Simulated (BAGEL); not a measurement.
**C4H7N (isobutyronitrile): B3LYP/6-31G(d) (density fitting with cc-pvqz-jkfit, spherical functions)**

Aim: the energy change on altering one bond length of C4H7N (isobutyronitrile) at B3LYP/6-31G* (density fitting with cc-pvqz-jkfit, spherical functions), from 2 runs. 

The calculation is run with BAGEL 1.2.2.

2 further runs of the same task are left out: 2 set aside as unsound or not needed. Runs told in other sessions of the task aren't counted.

**What is known from experiment.**

In iso-propyl cyanide a nitrile group, C≡N, is attached to a CH carbon that carries two equivalent methyl groups, so that the molecule has a mirror plane, which contains the a and c inertial axes. Its ground-state rotational constants, from Fourier-transform microwave spectra of a jet in neon and millimetre and submillimetre absorption in a gas cell, are A = 7940.877174(31), B = 3968.087775(27) and C = 2901.053223(22) MHz in the S-reduction [1]. Figures in parentheses here are one standard deviation in the last digits. Zero-point averaging separates these constants from equilibrium ones, usually by lowering them, and by far more than the quoted uncertainties.

The polar nitrile group lies close to the a axis, and Stark measurements in the jet give |μₐ| = 4.0219(50) D, limited mainly by the field calibration and in essential agreement with an earlier determination [1]. The c-component, 0.619(27) D, is less well determined because the a-component dominates all the Stark shifts; it disagrees with an earlier value of 1.4 D [1]. The two components combine to a total of 4.069(28) D [1], the b-component being zero by symmetry.

The field gradient at the nitrogen appears in the ¹⁴N quadrupole coupling constants, χₐₐ = −3.93838(23) and χ_bb = 2.11117(30) MHz, with χ_cc = 1.82721(24) MHz following from the zero trace; all refer to the inertial axes [1].

For removal of an electron, a reference work gives a first ionisation energy of 11.3 eV [2], a compiled value that is not a fine test.

Sources

[1] "Rotational spectroscopy, dipole moment and $^{14}$N nuclear hyperfine structure of $iso$-propyl cyanide" (2011, arXiv:1102.5675)
[2] a printed reference work, on ionisation energies and formation enthalpies of molecules

This is context; the session makes no direct comparison.

**1. Starting point**

The species is C4H7N (12 atoms), meant as a singlet with charge 0. SMILES: `CC(C)C#N`. Geometry: relaxed at PBE0-D4/def2-TZVP.

Bond lengths: C1–C2 1.528 Å, C2–C3 1.528 Å, C2–C4 1.460 Å, C4–N5 1.150 Å, C1–H6 1.091 Å, C1–H7 1.092 Å, C1–H8 1.092 Å, C2–H9 1.096 Å, C3–H10 1.091 Å, C3–H11 1.092 Å, C3–H12 1.092 Å. Some angles: C1–C2–C3 112.2°, C1–C2–C4 110.3°, C3–C2–C4 110.3°, C2–C4–N5 179.2°, C1–C2–H9 108.7°, C3–C2–H9 108.7°, C4–C2–H9 106.3°, C2–C1–H6 111.4°, C2–C1–H7 110.6°, C2–C1–H8 109.6°.

**2. The energy at B3LYP/6-31G(d) (density fitting with cc-pvqz-jkfit, spherical functions)**

input.json

```json
{ "bagel": [

{
  "title": "molecule",
  "basis": "6-31gs.json",
  "df_basis": "cc-pvqz-jkfit",
  "angstrom": "true",
  "geometry": [
    { "atom": "C", "xyz": [   -1.266550,   -0.393560,    0.277510 ] },
    { "atom": "C", "xyz": [    0.045760,    0.387360,    0.235260 ] },
    { "atom": "C", "xyz": [    1.251110,   -0.520360,   -0.003190 ] },
    { "atom": "C", "xyz": [   -0.015850,    1.428360,   -0.787160 ] },
    { "atom": "N", "xyz": [   -0.066070,    2.237360,   -1.602820 ] },
    { "atom": "H", "xyz": [   -2.115730,    0.265430,    0.461890 ] },
    { "atom": "H", "xyz": [   -1.435360,   -0.912620,   -0.667970 ] },
    { "atom": "H", "xyz": [   -1.224440,   -1.137380,    1.075430 ] },
    { "atom": "H", "xyz": [    0.178560,    0.904570,    1.192390 ] },
    { "atom": "H", "xyz": [    2.181120,    0.049080,   -0.017330 ] },
    { "atom": "H", "xyz": [    1.155640,   -1.043240,   -0.956770 ] },
    { "atom": "H", "xyz": [    1.311810,   -1.265000,    0.792760 ] }
  ]
},
{ "title": "ks", "xc_func": "b3lyp" },
{ "title": "print", "file": "orbitals.molden", "orbitals": "true" }

]}
```

The basis set 6-31G* is read from a file made from the Basis Set Exchange's data (not shown).

Run with:

```console
$ BAGEL_NUM_THREADS=1 BAGEL input.json > input.out
```

Output:

```text
* using 1 threads per process

  ===============================================================
  ===============================================================

  *** Geometry ***

  { "atom" : "C", "xyz" : [     -2.393433,     -0.743721,      0.524418 ] },
  { "atom" : "C", "xyz" : [      0.086474,      0.732004,      0.444577 ] },
  { "atom" : "C", "xyz" : [      2.364255,     -0.983338,     -0.006028 ] },
  { "atom" : "C", "xyz" : [     -0.029952,      2.699209,     -1.487517 ] },
  { "atom" : "N", "xyz" : [     -0.124854,      4.227998,     -3.028891 ] },
  { "atom" : "H", "xyz" : [     -3.998150,      0.501590,      0.872846 ] },
  { "atom" : "H", "xyz" : [     -2.712437,     -1.724602,     -1.262280 ] },
  { "atom" : "H", "xyz" : [     -2.313856,     -2.149337,      2.032268 ] },
  { "atom" : "H", "xyz" : [      0.337429,      1.709390,      2.253291 ] },
  { "atom" : "H", "xyz" : [      4.121719,      0.092748,     -0.032749 ] },
  { "atom" : "H", "xyz" : [      2.183843,     -1.971438,     -1.808033 ] },
  { "atom" : "H", "xyz" : [      2.478962,     -2.390504,      1.498099 ] },

  Number of auxiliary basis functions:      887

  Since a DF basis is specified, we compute 2- and 3-index integrals:
    o Being stored without compression. Storage requirement is 0.050 GB

  Number of basis functions:       84
  Number of electrons      :       38

    * METHOD: MOLECULE                             1.01

  *** Kohn-Sham DFT ***

    * Removing 24486 points whose weight is below 1.00e-10
    * Grid points: 154386

  === Nuclear Repulsion ===
   159.7874946784

       - DIIS with orbital gradients will be used.

  === KS iteration (b3lyp / 6-31gs.json) ===
      0       -169.27817748          0.14877435           0.61
      1       -166.10395800          0.12577061           0.60
      2       -136.21868569          0.23700368           0.60
      3       -166.78032981          0.15839509           0.60
      4       -198.93468604          0.13595488           0.61
      5       -199.67171313          0.13197043           0.62
      6       -198.71226933          0.13461887           0.61
      7       -165.60602684          0.14805481           0.61
      8       -210.27485695          0.04409359           0.62
      9       -210.19647597          0.05219164           0.62
     10       -211.01687134          0.02635067           0.62
     11       -211.30410480          0.01149521           0.62
     12       -211.37147726          0.00375671           0.62
     13       -211.37690677          0.00132960           0.62
     14       -211.37762442          0.00031774           0.62
     15       -211.37766390          0.00015262           0.63
     16       -211.37767371          0.00006238           0.62
     17       -211.37767551          0.00000245           0.63
     18       -211.37767551          0.00000162           0.62
     19       -211.37767551          0.00000026           0.62
     20       -211.37767551          0.00000008           0.62
     21       -211.37767551          0.00000005           0.62
     22       -211.37767551          0.00000001           0.62
     23       -211.37767551          0.00000002           0.62
     24       -211.37767551          0.00000000           0.61
    * SCF iteration converged.

    * Permanent dipole moment:
           (   -0.059550,     1.127000,    -1.042687) a.u.

    * METHOD: KS                                  16.45

    * METHOD: PRINT                                0.02

  ===============================================================
```

Wall time 18 s (1 thread of Arm Neoverse V1, shared host); peak memory 0.6 GiB.

**3. The distorted shape**

input.json

```json
{ "bagel" : [

{
  "title" : "molecule",
  "basis" : "6-31gs.json",
  "df_basis" : "cc-pvqz-jkfit",
  "angstrom" : true,
  "geometry" : [
    { "atom" : "C", "xyz" : [   -1.217260,   -1.226394,    1.095480 ] },
    { "atom" : "C", "xyz" : [    0.095050,   -0.445474,    1.053230 ] },
    { "atom" : "C", "xyz" : [    1.300400,   -1.353194,    0.814780 ] },
    { "atom" : "C", "xyz" : [   -0.015850,    1.428360,   -0.787160 ] },
    { "atom" : "N", "xyz" : [   -0.066070,    2.237360,   -1.602820 ] },
    { "atom" : "H", "xyz" : [   -2.066440,   -0.567404,    1.279860 ] },
    { "atom" : "H", "xyz" : [   -1.386070,   -1.745454,    0.150000 ] },
    { "atom" : "H", "xyz" : [   -1.175150,   -1.970214,    1.893400 ] },
    { "atom" : "H", "xyz" : [    0.227850,    0.071736,    2.010360 ] },
    { "atom" : "H", "xyz" : [    2.230410,   -0.783754,    0.800640 ] },
    { "atom" : "H", "xyz" : [    1.204930,   -1.876074,   -0.138800 ] },
    { "atom" : "H", "xyz" : [    1.361100,   -2.097834,    1.610730 ] }
  ]
},
{
  "title" : "ks",
  "xc_func" : "b3lyp"
},
{
  "title" : "print",
  "file" : "orbitals.molden",
  "orbitals" : true
}

]}
```

The basis set 6-31G* is read from a file made from the Basis Set Exchange's data (not shown).

Run with:

```console
$ BAGEL_NUM_THREADS=1 BAGEL input.json > input.out
```

Output:

```text
* using 1 threads per process

  ===============================================================
  ===============================================================

  *** Geometry ***

  { "atom" : "C", "xyz" : [     -2.300288,     -2.317549,      2.070157 ] },
  { "atom" : "C", "xyz" : [      0.179618,     -0.841824,      1.990316 ] },
  { "atom" : "C", "xyz" : [      2.457400,     -2.557166,      1.539711 ] },
  { "atom" : "C", "xyz" : [     -0.029952,      2.699209,     -1.487517 ] },
  { "atom" : "N", "xyz" : [     -0.124854,      4.227998,     -3.028891 ] },
  { "atom" : "H", "xyz" : [     -3.905006,     -1.072238,      2.418585 ] },
  { "atom" : "H", "xyz" : [     -2.619293,     -3.298430,      0.283459 ] },
  { "atom" : "H", "xyz" : [     -2.220712,     -3.723165,      3.578007 ] },
  { "atom" : "H", "xyz" : [      0.430574,      0.135561,      3.799030 ] },
  { "atom" : "H", "xyz" : [      4.214864,     -1.481080,      1.512990 ] },
  { "atom" : "H", "xyz" : [      2.276988,     -3.545266,     -0.262294 ] },
  { "atom" : "H", "xyz" : [      2.572106,     -3.964332,      3.043839 ] },

  Number of auxiliary basis functions:      887

  Since a DF basis is specified, we compute 2- and 3-index integrals:
    o Being stored without compression. Storage requirement is 0.050 GB

  Number of basis functions:       84
  Number of electrons      :       38

    * METHOD: MOLECULE                             1.00

  *** Kohn-Sham DFT ***

    * Removing 22416 points whose weight is below 1.00e-10
    * Grid points: 156456

  === Nuclear Repulsion ===
   140.0822823195

       - DIIS with orbital gradients will be used.

  === KS iteration (b3lyp / 6-31gs.json) ===
      0       -180.67142546          0.14794071           0.63
      1       -192.92516348          0.10158109           0.61
      2       -157.31278101          0.17379929           0.61
      3       -198.68872546          0.09143926           0.61
      4       -191.69643111          0.09507625           0.62
      5       -210.10766201          0.03947841           0.62
      6       -206.68195947          0.07789696           0.62
      7       -208.51237423          0.06071244           0.62
      8       -210.44717178          0.04085495           0.63
      9       -211.07561151          0.01805575           0.61
     10       -211.21828133          0.00460152           0.62
     11       -211.22514874          0.00370597           0.62
     12       -211.23175067          0.00066418           0.62
     13       -211.23195615          0.00021784           0.62
     14       -211.23198930          0.00004664           0.62
     15       -211.23199022          0.00002221           0.63
     16       -211.23199043          0.00000666           0.62
     17       -211.23199044          0.00000555           0.63
     18       -211.23199045          0.00000046           0.63
     19       -211.23199045          0.00000016           0.62
     20       -211.23199045          0.00000004           0.63
     21       -211.23199045          0.00000002           0.64
     22       -211.23199045          0.00000001           0.63
    * SCF iteration converged.

    * Permanent dipole moment:
           (   -0.104594,     2.261191,    -1.958696) a.u.

    * METHOD: KS                                  15.34

    * METHOD: PRINT                                0.02

  ===============================================================
```

Run time: 17 s. Hardware: 1 thread of Arm Neoverse V1, shared host; peak memory 0.61 GiB.

**4. Results**

At B3LYP/6-31G* (density fitting with cc-pvqz-jkfit, spherical functions):

```
                                                         quantity          value
                                        first shape: total energy  -211.37768 Eh
                                       first shape: dipole moment         3.91 D
                                         first shape: HOMO energy       -8.70 eV
                                         first shape: LUMO energy        1.07 eV
                                       first shape: HOMO–LUMO gap        9.77 eV
                                    distorted shape: total energy  -211.23199 Eh
                                   distorted shape: dipole moment         7.61 D
                                     distorted shape: HOMO energy       -7.72 eV
                                     distorted shape: LUMO energy       -3.76 eV
                                   distorted shape: HOMO–LUMO gap        3.97 eV
energy change with the C2–C4 bond stretched from 1.460 to 2.629 Å       3.964 eV
```

What this shows: One bond (distorted shape) is far stretched, which a spin-restricted single reference describes badly; a broken-symmetry solution may lie lower. With the C2–C4 bond stretched from 1.460 to 2.629 Å the energy rises by 3.96 eV (382 kJ/mol). The first shape isn't relaxed at this level, so the change isn't measured from a minimum. A restricted reference can't describe the breaking bond well at this length.
